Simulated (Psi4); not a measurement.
# HNO2 (SMILES O=NO) at PBE0/def2-TZVP

Aim: the vertical singlet–triplet gap of HNO2 at PBE0/def2-TZVP, from 2 runs. 

The calculation is run with Psi4 1.11.

**What is known from experiment.**

Nitrous acid has planar trans and cis conformers, which need separate calculations. For the ideal gas at 0 K, a reference work gives formation enthalpies from the elements of $-17.37 \pm 0.32$ kcal/mol (trans) and $-16.85 \pm 0.32$ kcal/mol (cis) [1]. Another compilation gives $-78.66$ and $-76.57$ kJ/mol, respectively, for the gas [2]; these fit room temperature rather than 0 K, since the thermal shift makes the formation enthalpy more negative by roughly 6 kJ/mol. Both place trans lower, by $0.52$ kcal/mol [1] and $2.09$ kJ/mol [2]. Zero-point energy makes the 0 K formation enthalpies less negative than static reaction energies, by roughly 5 kcal/mol. The total dipole moment of the gas-phase cis conformer is compiled as $1.423$ D [4].

Infrared spectra were taken at 11 K in solid argon, on material sublimed from electron-irradiated ice and redeposited with the argon; both conformers were identified by comparison with literature band positions [3]. The trans lines include the O–H stretch at $3568.4$ cm$^{-1}$, the N=O stretch at $1688.1$ cm$^{-1}$ and, as the lower member of a close pair, the N–O–H bend at $1263.8$ cm$^{-1}$ [3]. For cis, the N=O stretch lies at $1632.8$ cm$^{-1}$ and the N–O stretch at $850.2$ cm$^{-1}$ [3]. These are anharmonic fundamentals of a molecule held in a matrix. A harmonic calculation should place the O–H stretch higher, by roughly 200 cm$^{-1}$, mostly through anharmonicity, with a smaller contribution from the lowering of this mode by argon.

Sources

[1] a printed reference work, on enthalpies of formation of small gas molecules
[2] a printed reference work, on thermochemical data and chemical exergy of inorganic compounds
[3] "VIZSLA -- Versatile Ice Zigzag Sublimation Setup for Laboratory Astrochemistry" (2021, arXiv:2107.00445)
[4] a printed reference work, on electric dipole moments of small molecules

The runs below aren't set against these values.

## Step 1: The molecule

HNO2: 4 atoms, total charge 0, spin state singlet. SMILES: `O=NO`. The shape is that of a PBE0-D4/def2-TZVP optimisation.

Bond lengths: O1–N2 1.162 Å, N2–O3 1.397 Å, O3–H4 0.967 Å. Angles: O1–N2–O3 111.2°, N2–O3–H4 102.9°.

## Step 2: Energy and forces at PBE0/def2-TZVP

calc.dat

```
memory 2200 mb

molecule geom {
  0 1
  O
  N 1 r2
  O 2 r3 1 a3
  H 3 r4 2 a4 1 d4

  r2 = 1.161832
  r3 = 1.397344
  a3 = 111.21317
  r4 = 0.966964
  a4 = 102.94714
  d4 = -179.99954
  symmetry c1
  no_reorient
  no_com
}

set basis def2-TZVP
set puream true
set e_convergence 1e-09
set d_convergence 1e-08
set scf_type pk
set dft_radial_points 99
set dft_spherical_points 590

result, w = gradient("pbe0", return_wfn=True)
oeprop(w, "MULLIKEN_CHARGES", "DIPOLE", "MAYER_INDICES")
```

The run is started by

```console
psi4 -i calc.dat -o calc.out -n 1
```

calc.out, shortened:

```text
[...]
  Running in c1 symmetry.
[...]
  Nuclear repulsion =   70.553842733115431
[...]
  Multiplicity = 1
[...]
  Nalpha       = 12
  Nbeta        = 12
[...]
    Number of basis functions: 99
[...]
   @RKS iter   1:  -205.47133228047670   -2.84890e-01   5.75463e-03 ADIIS/DIIS
[...]
   @RKS iter  11:  -205.57721747549186   -1.98952e-12   2.22977e-09 DIIS
[...]
    Orbital Energies [Eh]
    ---------------------
    Doubly Occupied:
       1A    -19.288030     2A    -19.282348     3A    -14.570512
       4A     -1.276102     5A     -1.101188     6A     -0.716272
       7A     -0.597425     8A     -0.537108     9A     -0.535531
      10A     -0.440361    11A     -0.375984    12A     -0.298021
[...]
  @RKS Final Energy:  -205.57721747549186
   => Energetics <=
    Nuclear Repulsion Energy =             70.5538427331154310
    One-Electron Energy =                -421.1574157441282864
    Two-Electron Energy =                 163.3408962246251406
    DFT Exchange-Correlation Energy =     -18.3145406891041809
    Empirical Dispersion Energy =           0.0000000000000000
    VV10 Nonlocal Energy =                  0.0000000000000000
    Total Energy =                       -205.5772174754918638
[...]
  -Total Gradient:
     Atom            X                  Y                   Z
    ------   -----------------  -----------------  -----------------
       1       -0.000000149004    -0.000018451274    -0.000004483239
       2        0.000000167085     0.000004264142     0.000030765248
       3        0.000000152645     0.000011200027    -0.000007590211
       4       -0.000000170892     0.000005754228    -0.000022562959
[...]
 Multipole Moments:
 ------------------------------------------------------------------------------------
     Multipole            Electronic (a.u.)      Nuclear  (a.u.)        Total (a.u.)
 ------------------------------------------------------------------------------------
 L = 1.  Multiply by 2.5417464519 to convert [e a0] to [Debye]
 Dipole X            :          0.0000020           -0.0000069           -0.0000050
 Dipole Y            :          0.5924285           -0.6550151           -0.0625866
 Dipole Z            :         -0.6848339            1.5491681            0.8643342
 Magnitude           :                                                    0.8665972
[...]
  Mulliken Charges: (a.u.)
   Center  Symbol    Alpha    Beta     Spin     Total
       1     O     4.08886  4.08886  0.00000 -0.17773
       2     N     3.43428  3.43428  0.00000  0.13144
       3     O     4.13696  4.13696  0.00000 -0.27393
       4     H     0.33989  0.33989  0.00000  0.32022
   Total alpha = 12.00000, Total beta = 12.00000, Total charge = -0.00000
  Mayer Bond Indices:
[...]
```

Run time: 9.6 s. Hardware: 1 thread of AMD EPYC 9R45 (Zen 5), shared host; peak memory 0.95 GiB.

## Step 3: The triplet

input.dat

```
memory 2200 MB

molecule system {
  0 3
  O      0.78168521     0.08925176     2.71602777
  N      0.60499582    -0.79255114     0.71312595
  O     -0.68530918     0.82138836    -0.93097358
  H     -0.70135295    -0.11808899    -2.49818014
  units au
  symmetry c1
  no_reorient
  no_com
}

set basis def2-TZVP
set reference uks
set puream true
set e_convergence 1e-09
set d_convergence 1e-08
set scf_type pk
set dft_radial_points 99
set dft_spherical_points 590
set maxiter 100

e, wfn = gradient("pbe0", return_wfn=True)
oeprop(wfn, "LOWDIN_CHARGES", "MULLIKEN_CHARGES", "QUADRUPOLE")
print_variables()
```

The run is started by

```console
psi4 -i input.dat -o output.dat -n 1
```

output.dat, shortened:

```text
[...]
  Running in c1 symmetry.
[...]
  Nuclear repulsion =   70.553867082187708
[...]
  Multiplicity = 3
[...]
  Nalpha       = 13
  Nbeta        = 11
[...]
    Number of basis functions: 99
[...]
   @UKS iter   1:  -205.40865804627305   -2.22214e-01   4.85188e-03 ADIIS/DIIS
[...]
   @UKS iter  14:  -205.48948349153068   -5.68434e-13   6.11373e-09 DIIS
[...]
   @S^2 Observed:                2.009878382E+00
[...]
  @UKS Final Energy:  -205.48948349153068
   => Energetics <=
    Nuclear Repulsion Energy =             70.5538670821877076
    One-Electron Energy =                -421.2020990860505663
    Two-Electron Energy =                 163.5072065403849422
    DFT Exchange-Correlation Energy =     -18.3484580280527680
    Empirical Dispersion Energy =           0.0000000000000000
    VV10 Nonlocal Energy =                  0.0000000000000000
    Total Energy =                       -205.4894834915306774
[...]
  -Total Gradient:
     Atom            X                  Y                   Z
    ------   -----------------  -----------------  -----------------
       1       -0.018813620898    -0.020365101460    -0.094736388887
       2        0.011575820200     0.018514344512     0.067936540656
       3        0.006122570533     0.003724737507     0.026150866557
       4        0.001117065661    -0.001874689417     0.000653879555
[...]
 Multipole Moments:
 ------------------------------------------------------------------------------------
     Multipole            Electronic (a.u.)      Nuclear  (a.u.)        Total (a.u.)
 ------------------------------------------------------------------------------------
 L = 1.  Multiply by 2.5417464519 to convert [e a0] to [Debye]
 Dipole X            :         -4.4284343            4.3046260           -0.1238083
 Dipole Y            :         -1.9013279            1.6191740           -0.2821539
 Dipole Z            :        -17.6363548           16.7741350           -0.8622197
 Magnitude           :                                                    0.9156212
 L = 2.  Multiply by 1.3450342976 to convert [e a0^2] to [Debye ang]
 Quadrupole XX       :        -24.2134041           11.6994791          -12.5139251
 Quadrupole XY       :          7.3997170           -7.2187144            0.1810025
[...]
```

Wall time 16 s (1 thread of AMD EPYC 9R45 (Zen 5), shared host); peak memory 0.95 GiB.

## Step 4: Results

Level: PBE0/def2-TZVP.

| quantity | value |
| --- | --- |
| singlet: total energy | -205.57722 Eh |
| singlet: dipole moment | 2.20 D |
| singlet: HOMO energy | -8.11 eV |
| singlet: LUMO energy | -2.08 eV |
| singlet: HOMO–LUMO gap | 6.02 eV |
| singlet: largest force on an atom | 0.002 eV/Å |
| triplet: total energy | -205.48948 Eh |
| triplet: dipole moment | 2.33 D |
| triplet: HOMO energy (highest over α and β) | -5.57 eV |
| triplet: LUMO energy (lowest over α and β) | -4.35 eV |
| triplet: ⟨S²⟩ | 2.010 |
| triplet: largest force on an atom | 5.076 eV/Å |
| vertical energy of the triplet above the singlet | 2.387 eV |

**Reading.** At this shape the triplet lies 2.39 eV (55 kcal/mol) above the singlet. Mulliken charges (triplet) run from -0.28 on O3 to +0.33 on H4.
